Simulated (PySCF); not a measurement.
**One shape, several levels: C4H8 (isobutene)**

Aim: a comparison of 6 runs (HF/3-21G, B3LYP/6-31G*, CAM-B3LYP/6-31G*, M06-L/6-31G*, wB97M-V/6-31G*, SCS-MP2/6-31G*) of C4H8 (isobutene). The job is set up through a Python script.

Program for the calculation: PySCF 2.14.0.

1 further run of the same task is left out (set aside as unsound or not needed).

**What is known from experiment.**

Isobutene, C₄H₈: measured properties of the free molecule

Millimetre and submillimetre absorption spectroscopy of low-pressure gas at room temperature gives the rotational constants of the main isotopologue in its ground vibrational state: A = 9133.36452 ± 0.00012 MHz, B = 8381.87456 ± 0.00012 MHz and C = 4615.97690 ± 0.00011 MHz [1]. These constants include zero-point vibrational averaging, whose effect far exceeds the quoted uncertainties; constants computed from an equilibrium geometry would normally be slightly larger.

Gas-phase infrared spectroscopy, quoted from earlier work, places the A₁ fundamental ν₄ at 1661.1 cm⁻¹ [1]. For ν₁₉ (B₁) and ν₂₂ (B₂), the middle of three band features lies at 889.7 and 3086.0 cm⁻¹ respectively [1]. The B₁ and B₂ labels exchange if the molecular axes are chosen differently. All three are anharmonic fundamentals; for the C–H stretch ν₂₂, the harmonic frequency is higher by roughly 100 cm⁻¹ or more.

Two kinds of spectroscopy give the barrier to methyl internal rotation, both quoted from earlier work. Torsional vibrations in the gas phase lead to an effective barrier of 728 ± 3 cm⁻¹, or about 2.1 kcal/mol, while a microwave study gives 2.21 kcal/mol; the source regards the two as similar, and reports a higher barrier from the solid [1]. The gas-phase difference may come from the models used to extract the barrier. An old compiled value is 9.2 kJ/mol [7], close to the microwave result.

Compiled thermochemical data give an ideal-gas formation enthalpy of −17.9 kJ/mol at 298 K [2]. The compiled enthalpy of combustion to liquid water, −647.2 kcal/mol [8], is also old, and about 2 kcal/mol too large in magnitude.

Other compiled values are a first ionisation energy of 9.23 eV [4], a dipole moment of 0.5 debye [5] and, from proton NMR, a shift of 4.6 ppm for the olefinic =CH₂ protons [6]. They serve as general checks rather than fine tests.

Sources

[1] "Millimetre and submillimetre spectroscopy of isobutene and its detection in the molecular cloud G+0.693" (2023, arXiv:2309.17236)
[2] a printed reference work, on hydrocarbon photochemistry in outer planet atmospheres
[3] a printed reference work, on heats and free energies of formation of compounds
[4] a printed reference work, on ionisation energies of atoms and small molecules
[5] a printed reference work, on calculated versus experimental dipole moments of hydrocarbons
[6] a printed reference work, on proton NMR chemical shifts of organic compounds
[7] a printed reference work, on rotational constants, vibrational frequencies and rotation barriers of molecules
[8] a printed reference work, on heats of combustion of organic compounds

The runs below aren't set against these values.

**1. The molecule**

C4H8: 12 atoms, total charge 0, spin state singlet. SMILES: `C=C(C)C`. The shape is that of a PBE0-D4/def2-TZVP optimisation.

Bond lengths: C1–C2 1.329 Å, C2–C3 1.496 Å, C2–C4 1.496 Å, C1–H5 1.085 Å, C1–H6 1.085 Å, C3–H7 1.095 Å, C3–H8 1.091 Å, C3–H9 1.095 Å, C4–H10 1.095 Å, C4–H11 1.091 Å, C4–H12 1.095 Å. Some angles: C1–C2–C3 122.2°, C1–C2–C4 122.2°, C3–C2–C4 115.7°, C2–C1–H5 121.4°, C2–C1–H6 121.4°, C2–C3–H7 110.8°, C2–C3–H8 111.8°, C2–C3–H9 110.8°, C2–C4–H10 110.8°, C2–C4–H11 111.8°.

**2. The energy at HF/3-21G (run 1)**

File run.py:

```python
# C=C(C)C
from pyscf import gto

molecule = gto.M(
    atom=[
    ('C', (-0.574120, 1.411480, -0.250890)),
    ('C', (-0.080110, 0.196690, -0.034980)),
    ('C', (0.052960, -0.375770, 1.340390)),
    ('C', (0.379100, -0.686080, -1.151630)),
    ('H', (-0.665480, 1.815140, -1.253360)),
    ('H', (-0.904100, 2.041770, 0.567700)),
    ('H', (-0.516670, -1.306910, 1.430310)),
    ('H', (-0.299190, 0.318290, 2.104310)),
    ('H', (1.096630, -0.627710, 1.556930)),
    ('H', (-0.178340, -1.628870, -1.155760)),
    ('H', (0.254300, -0.208180, -2.123920)),
    ('H', (1.435040, -0.949860, -1.029100)),
],
    charge=0,
    max_memory=1860,
    basis='3-21g',
    spin=0,
    verbose=3,
)

mf = molecule.RHF()
mf.conv_tol = 1e-10
mf.kernel()
if not mf.converged:
    mf = mf.newton().run(mf.mo_coeff, mf.mo_occ)

e_tot = mf.e_tot
print('E = %.10f Eh' % e_tot)
```

Run with:

```sh
$ OMP_NUM_THREADS=1 python run.py
```

The program printed:

```text
converged SCF energy = -155.246149545744
E = -155.2461495457 Eh
```

It took 0.95 s on 1 thread of Arm Neoverse V1, shared host; peak memory 0.12 GiB.

**3. The energy at B3LYP/6-31G(d) (spherical functions) (run 2)**

File run.py:

```python
from pyscf import gto, dft

mol = gto.M(
    atom='''
C   -0.574120   1.411480  -0.250890
C   -0.080110   0.196690  -0.034980
C    0.052960  -0.375770   1.340390
C    0.379100  -0.686080  -1.151630
H   -0.665480   1.815140  -1.253360
H   -0.904100   2.041770   0.567700
H   -0.516670  -1.306910   1.430310
H   -0.299190   0.318290   2.104310
H    1.096630  -0.627710   1.556930
H   -0.178340  -1.628870  -1.155760
H    0.254300  -0.208180  -2.123920
H    1.435040  -0.949860  -1.029100
''',
    verbose=4,
    max_memory=1860,
    basis='6-31g*',
    charge=0,
)

calc0 = dft.RKS(mol)
calc0.xc = 'b3lyp'
calc0.conv_tol = 1e-10
calc0.grids.level = 5
calc0.kernel()
if not calc0.converged:
    calc0 = calc0.newton().run(calc0.mo_coeff, calc0.mo_occ)

etot = calc0.e_tot
print('Final energy', etot)
```

Run with:

```sh
$ OMP_NUM_THREADS=1 python run.py
```

The program printed:

```text
PySCF version 2.14.0

[... 78 lines left out ...]
converged SCF energy = -157.223820739667
Final energy -157.22382073966682
```

Wall time 17 s (1 thread of Arm Neoverse V1, shared host); peak memory 0.37 GiB.

Runs 3 to 4 aren't shown in full; the table further down has their settings and results.

**4. The energy at wB97M-V/6-31G(d) (spherical functions) (run 5)**

File start.xyz:

```xyz
12
C4H8
C     -0.574120     1.411480    -0.250890
C     -0.080110     0.196690    -0.034980
C      0.052960    -0.375770     1.340390
C      0.379100    -0.686080    -1.151630
H     -0.665480     1.815140    -1.253360
H     -0.904100     2.041770     0.567700
H     -0.516670    -1.306910     1.430310
H     -0.299190     0.318290     2.104310
H      1.096630    -0.627710     1.556930
H     -0.178340    -1.628870    -1.155760
H      0.254300    -0.208180    -2.123920
H      1.435040    -0.949860    -1.029100
```

File run.py:

```python
from pyscf import gto, dft

mol = gto.M(
    atom='start.xyz',
    verbose=3,
    basis='6-31g*',
    spin=0,
    max_memory=1860,
    charge=0,
)

mf = dft.RKS(mol)
mf.xc = 'wb97m-v'
mf.nlcgrids.level = 1
mf.conv_tol = 1e-10
mf.grids.level = 5
mf.kernel()
if not mf.converged:
    mf = mf.newton().run(mf.mo_coeff, mf.mo_occ)

e_tot = mf.e_tot
print('Final energy', e_tot)
```

Run with:

```sh
$ OMP_NUM_THREADS=1 python run.py
```

The program printed:

```text
converged SCF energy = -157.11928360598
Final energy -157.11928360597958
```

Wall time 1.8 min (1 thread of Arm Neoverse V1, shared host); peak memory 0.41 GiB.

**5. A single-point energy at SCS-MP2/6-31G(d) (spherical functions) (run 6)**

File calc.py:

```python
from pyscf import gto, mp

mol = gto.Mole()
mol.atom = '''
C   -0.574120   1.411480  -0.250890
C   -0.080110   0.196690  -0.034980
C    0.052960  -0.375770   1.340390
C    0.379100  -0.686080  -1.151630
H   -0.665480   1.815140  -1.253360
H   -0.904100   2.041770   0.567700
H   -0.516670  -1.306910   1.430310
H   -0.299190   0.318290   2.104310
H    1.096630  -0.627710   1.556930
H   -0.178340  -1.628870  -1.155760
H    0.254300  -0.208180  -2.123920
H    1.435040  -0.949860  -1.029100
'''
mol.basis = '6-31g*'
mol.max_memory = 1860
mol.verbose = 3
mol.build()

hf = mol.RHF()
hf.conv_tol = 1e-10
hf.kernel()
if not hf.converged:
    hf = hf.newton().run(hf.mo_coeff, hf.mo_occ)

pt = mp.MP2(hf, frozen=4).run()
etot = hf.e_tot + 1.2 * pt.e_corr_os + pt.e_corr_ss / 3
print('E = %.10f Eh' % etot)
```

Run with:

```sh
$ OMP_NUM_THREADS=1 python calc.py
```

The program printed:

```text
converged SCF energy = -156.109309287063
E(RMP2) = -156.621511797926  E_corr = -0.512202510863851
E(SCS-RMP2) = -156.619633618056  E_corr = -0.510324330993154
E = -156.6196336181 Eh
```

Wall time 1.7 s (1 thread of Arm Neoverse V1, shared host); peak memory 0.16 GiB.

**6. The series**

```tsv
run	level	integration grid	nlc grid	energy (Eh)	dipole moment (D) of the reference	HOMO energy (eV)	LUMO energy (eV)	wall time
1	HF/3-21G	–	–	-155.246150	0.49	-9.37	5.23	0.95 s
2	B3LYP/6-31G* (spherical functions)	5	–	-157.223821	0.52	-6.52	0.90	17 s
3	CAM-B3LYP/6-31G* (spherical functions)	5	–	-157.117541	0.52	-8.08	2.37	26 s
4	M06-L/6-31G* (spherical functions)	5	–	-157.190148	0.57	-5.85	0.21	35 s
5	wB97M-V/6-31G* (spherical functions)	5	1	-157.119284	0.51	-9.01	3.34	1.8 min
6	SCS-MP2/6-31G* (spherical functions)	–	–	-156.619634	0.46	-9.32	5.19	1.7 s
```

**7. What came out**

| quantity | value |
| --- | --- |
| run 6: total energy | -156.61963 Eh |
| run 6: dipole moment (Hartree–Fock density) | 0.46 D |
| run 6: HOMO energy (Hartree–Fock orbitals) | -9.32 eV |
| run 6: LUMO energy (Hartree–Fock orbitals) | 5.19 eV |
| run 6: HOMO–LUMO gap (Hartree–Fock orbitals) | 14.51 eV |
| run 6: correlation energy (4 core orbitals frozen) | -510.3 mEh |

What this shows: Over runs 1, 2, 3, 4, 5 the dipole moment (its size) runs from 0.49 D (HF/3-21G) to 0.57 D (M06-L/6-31G*). The two ends differ in method and basis. Over runs 1, 2, 3, 4, 5 the HOMO–LUMO gap runs from 6.06 eV (M06-L/6-31G*) to 14.60 eV (HF/3-21G). Totals of different functionals can't be ranked against each other. All runs together took 3.2 min, the longest 1.8 min.
